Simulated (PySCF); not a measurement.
# NO2 (nitrogen dioxide): UCCSDT/STO-3G

What is the vertical doublet–quartet gap of NO2 (nitrogen dioxide) at UCCSDT/STO-3G? The job is set up through a Python script.

Program for the calculation: PySCF 2.14.0.

19 further runs of the same task are left out: 11 that didn't finish, 8 set aside as unsound or not needed.

**Experimental background.**

Nitrogen dioxide is a bent molecule. In the gas phase, a compiled structure gives an N–O bond length of 1.188 ± 0.005 Å and an O–N–O angle of 134.10 ± 0.25° [4].

Its compiled enthalpy of formation from the elements, for the ideal gas at 0 K, is 8.59 ± 0.2 kcal/mol [1]. At 298 K, reference works give 34.23 ± 0.5 kJ/mol [2] and 7.93 kcal/mol [3]. The second of these is about 33 kJ/mol, so the two differ by roughly 1 kJ/mol, more than the uncertainty attached to the first. The molar heat capacity of the gas at constant volume is listed as 6.9 cal/(mol K) at room temperature [8].

The first adiabatic ionisation energy is 9.586 ± 0.002 eV [6] and the electron affinity 2.273 eV [7], both compiled values. The gas-phase proton affinity is tabulated as 591.0 kJ/mol [5]. For the oxygen 1s level, a compilation of gas-phase photoelectron data gives a binding energy of 541.3 eV [11].

The permanent electric dipole moment is listed as 0.316 × 10⁻¹⁸ esu cm, and the mean polarisability volume as 30.2 × 10⁻²⁵ cm³ [9].

In the near infrared, the ν₁+3ν₃ combination band of the main isotopologue, ¹⁶O¹⁴N¹⁶O, is centred at 5984.7 cm⁻¹, a value quoted from earlier work [10]. The same band of ¹⁸O¹⁴N¹⁸O was first observed at 5854 cm⁻¹, with a Fourier-transform spectrometer coupled to an optical cavity that lengthens the absorption path [10]. That measurement was made at room temperature on a gas mixture at a total pressure of 8.2 mbar, prepared by oxygen exchange between NO₂ and H₂¹⁸O [10]. Replacing both oxygen atoms thus lowers the band centre by about 131 cm⁻¹. Because of anharmonicity, both centres lie below the corresponding sums of harmonic wavenumbers.

Sources

[1] a printed reference work, on enthalpies of formation of small gas molecules
[2] a printed reference work, on thermodynamic properties of minerals and nitrogen compounds
[3] a printed reference work, on thermochemical properties of nickel, niobium and nitrogen compounds
[4] a printed reference work, on bond lengths and angles of inorganic molecules
[5] a printed reference work, on gas-phase proton affinities and ionisation energies
[6] a printed reference work, on ionisation energies of gas-phase atoms and small molecules
[7] a printed reference work, on electron affinities and ionization of atoms and molecules
[8] a printed reference work, on kinetic theory and specific heats of gases
[9] a printed reference work, on physical properties of adsorbate gases and vapors
[10] "Experimental observation of the ν1+3ν3 combination bands of 16O14N18O and 18O14N18O in the near infrared spectral region" (2024, doi:10.1016/j.heliyon.2024.e24853)
[11] a printed reference work, on core-level binding energies from photoelectron spectroscopy

This is context; the session makes no direct comparison.

## (1) The structure to begin with

The species is NO2 (3 atoms), meant as a doublet with charge 0. SMILES: `[O]N=O`. The coordinates come from a GFN2-xTB relaxation.

Bond lengths: O1–N2 1.181 Å, N2–O3 1.181 Å. Angles: O1–N2–O3 137.9°.

## (2) The energy at UCCSDT/STO-3G

The input, start.xyz:

```xyz
3

O      0.201690    -1.092400    -0.004860
N     -0.247880    -0.008390    -0.136210
O      0.046180     1.100790     0.141070
```

The input, calc.py:

```python
from pyscf import gto, scf, cc

molecule = gto.Mole()
molecule.atom = 'start.xyz'
molecule.spin = 1
molecule.basis = 'sto-3g'
molecule.max_memory = 1860
molecule.verbose = 4
molecule.charge = 0
molecule.build()

calc0 = scf.UHF(molecule)
calc0.conv_tol = 1e-10
calc0.kernel()
if not calc0.converged:
    calc0 = calc0.newton().run(calc0.mo_coeff, calc0.mo_occ)

mycc = cc.CCSDT(calc0, frozen=3)
mycc.kernel()
energy = mycc.e_tot
print('E = %.10f Eh' % energy)
```

Run with:

```
$ OMP_NUM_THREADS=1 python calc.py
```

What it wrote:

```text
PySCF version 2.14.0

[INPUT] num. atoms = 3
[INPUT] num. electrons = 23
[INPUT] charge = 0
[INPUT] spin (= nelec alpha-beta = 2S) = 1
[INPUT] symmetry False subgroup None
[INPUT] Mole.unit = angstrom
[INPUT] Symbol           X                Y                Z      unit          X                Y                Z       unit  Magmom
[INPUT]  1 O      0.201690000000  -1.092400000000  -0.004860000000 AA    0.381138862064  -2.064336818475  -0.009184068965 Bohr   0.0
[INPUT]  2 N     -0.247880000000  -0.008390000000  -0.136210000000 AA   -0.468425311757  -0.015854802185  -0.257399595427 Bohr   0.0
[INPUT]  3 O      0.046180000000   1.100790000000   0.141070000000 AA    0.087267552432   2.080191620660   0.266583664392 Bohr   0.0

nuclear repulsion = 65.5670012668303
number of shells = 9
number of NR pGTOs = 45
number of NR cGTOs = 15
basis = sto-3g
ecp = {}

[... 109 lines left out ...]
converged SCF energy = -201.264925167855  <S^2> = 0.7598703  2S+1 = 2.0098461
[... 17 lines left out ...]
WARN: A large `blksize_v_aaa` is being used, which may cause large memory consumption
[... 3 lines left out ...]
WARN: A large `blksize_v_aab` is being used, which may cause large memory consumption
[... 10 lines left out ...]
Init t2, MP2 energy = -0.195509038707332
[... 19 lines left out ...]
UCCSDT converged
[... 3 lines left out ...]
E = -201.4799735313 Eh
```

It took 2 s on 1 thread of Arm Neoverse V1, shared host; peak memory 0.1 GiB.

## (3) The quartet at the same level

The input, calc.py:

```python
from pyscf import gto, cc

mol = gto.Mole()
mol.atom = '''
O      0.201690    -1.092400    -0.004860
N     -0.247880    -0.008390    -0.136210
O      0.046180     1.100790     0.141070
'''
mol.charge = 0
mol.basis = 'sto-3g'
mol.verbose = 4
mol.spin = 3
mol.max_memory = 1860
mol.build()

mf = mol.UHF()
mf.conv_tol = 1e-10
mf.kernel()
if not mf.converged:
    mf = mf.newton().run(mf.mo_coeff, mf.mo_occ)

mycc = cc.CCSDT(mf, frozen=3)
mycc.kernel()
energy = mycc.e_tot
print(f'total energy: {energy:.8f} hartree')
```

Run with:

```
$ OMP_NUM_THREADS=1 python calc.py
```

What it wrote:

```text
PySCF version 2.14.0

[INPUT] num. atoms = 3
[INPUT] num. electrons = 23
[INPUT] charge = 0
[INPUT] spin (= nelec alpha-beta = 2S) = 3
[INPUT] symmetry False subgroup None
[INPUT] Mole.unit = angstrom
[INPUT] Symbol           X                Y                Z      unit          X                Y                Z       unit  Magmom
[INPUT]  1 O      0.201690000000  -1.092400000000  -0.004860000000 AA    0.381138862064  -2.064336818475  -0.009184068965 Bohr   0.0
[INPUT]  2 N     -0.247880000000  -0.008390000000  -0.136210000000 AA   -0.468425311757  -0.015854802185  -0.257399595427 Bohr   0.0
[INPUT]  3 O      0.046180000000   1.100790000000   0.141070000000 AA    0.087267552432   2.080191620660   0.266583664392 Bohr   0.0

nuclear repulsion = 65.5670012668303
number of shells = 9
number of NR pGTOs = 45
number of NR cGTOs = 15
basis = sto-3g
ecp = {}

[... 20 lines left out ...]
WARN: HOMO 0.0929779549754484 >= LUMO -0.359563252852998
[... 50 lines left out ...]
converged SCF energy = -201.210468600641  <S^2> = 3.7601964  2S+1 = 4.005095
[... 17 lines left out ...]
WARN: A large `blksize_v_aaa` is being used, which may cause large memory consumption
[... 3 lines left out ...]
WARN: A large `blksize_v_aab` is being used, which may cause large memory consumption
[... 10 lines left out ...]
Init t2, MP2 energy = -0.0786215756396181
[... 18 lines left out ...]
UCCSDT converged
[... 3 lines left out ...]
total energy: -201.32097989 hartree
```

Wall time 1.7 s (1 thread of Arm Neoverse V1, shared host); peak memory 0.12 GiB.

## (4) Results

At UCCSDT/STO-3G, 3 core orbitals frozen:

```
                                                           quantity          value
                                              doublet: total energy  -201.47997 Eh
                      doublet: dipole moment (Hartree–Fock density)         0.20 D
doublet: HOMO energy (Hartree–Fock orbitals) (highest over α and β)       -9.58 eV
 doublet: LUMO energy (Hartree–Fock orbitals) (lowest over α and β)        5.42 eV
               doublet: correlation energy (3 core orbitals frozen)     -215.0 mEh
                         doublet: ⟨S²⟩ of the reference determinant          0.760
                                             doublet: T1 diagnostic          0.022
                                              quartet: total energy  -201.32098 Eh
                      quartet: dipole moment (Hartree–Fock density)         0.51 D
quartet: HOMO energy (Hartree–Fock orbitals) (highest over α and β)       -7.44 eV
 quartet: LUMO energy (Hartree–Fock orbitals) (lowest over α and β)        4.81 eV
               quartet: correlation energy (3 core orbitals frozen)     -110.5 mEh
                         quartet: ⟨S²⟩ of the reference determinant          3.760
                                             quartet: T1 diagnostic          0.025
                   vertical energy of the quartet above the doublet       4.326 eV
```

**Reading.** At this shape the quartet lies 4.33 eV (100 kcal/mol) above the doublet. In a minimal basis such a difference can be off by several eV, whatever the method.
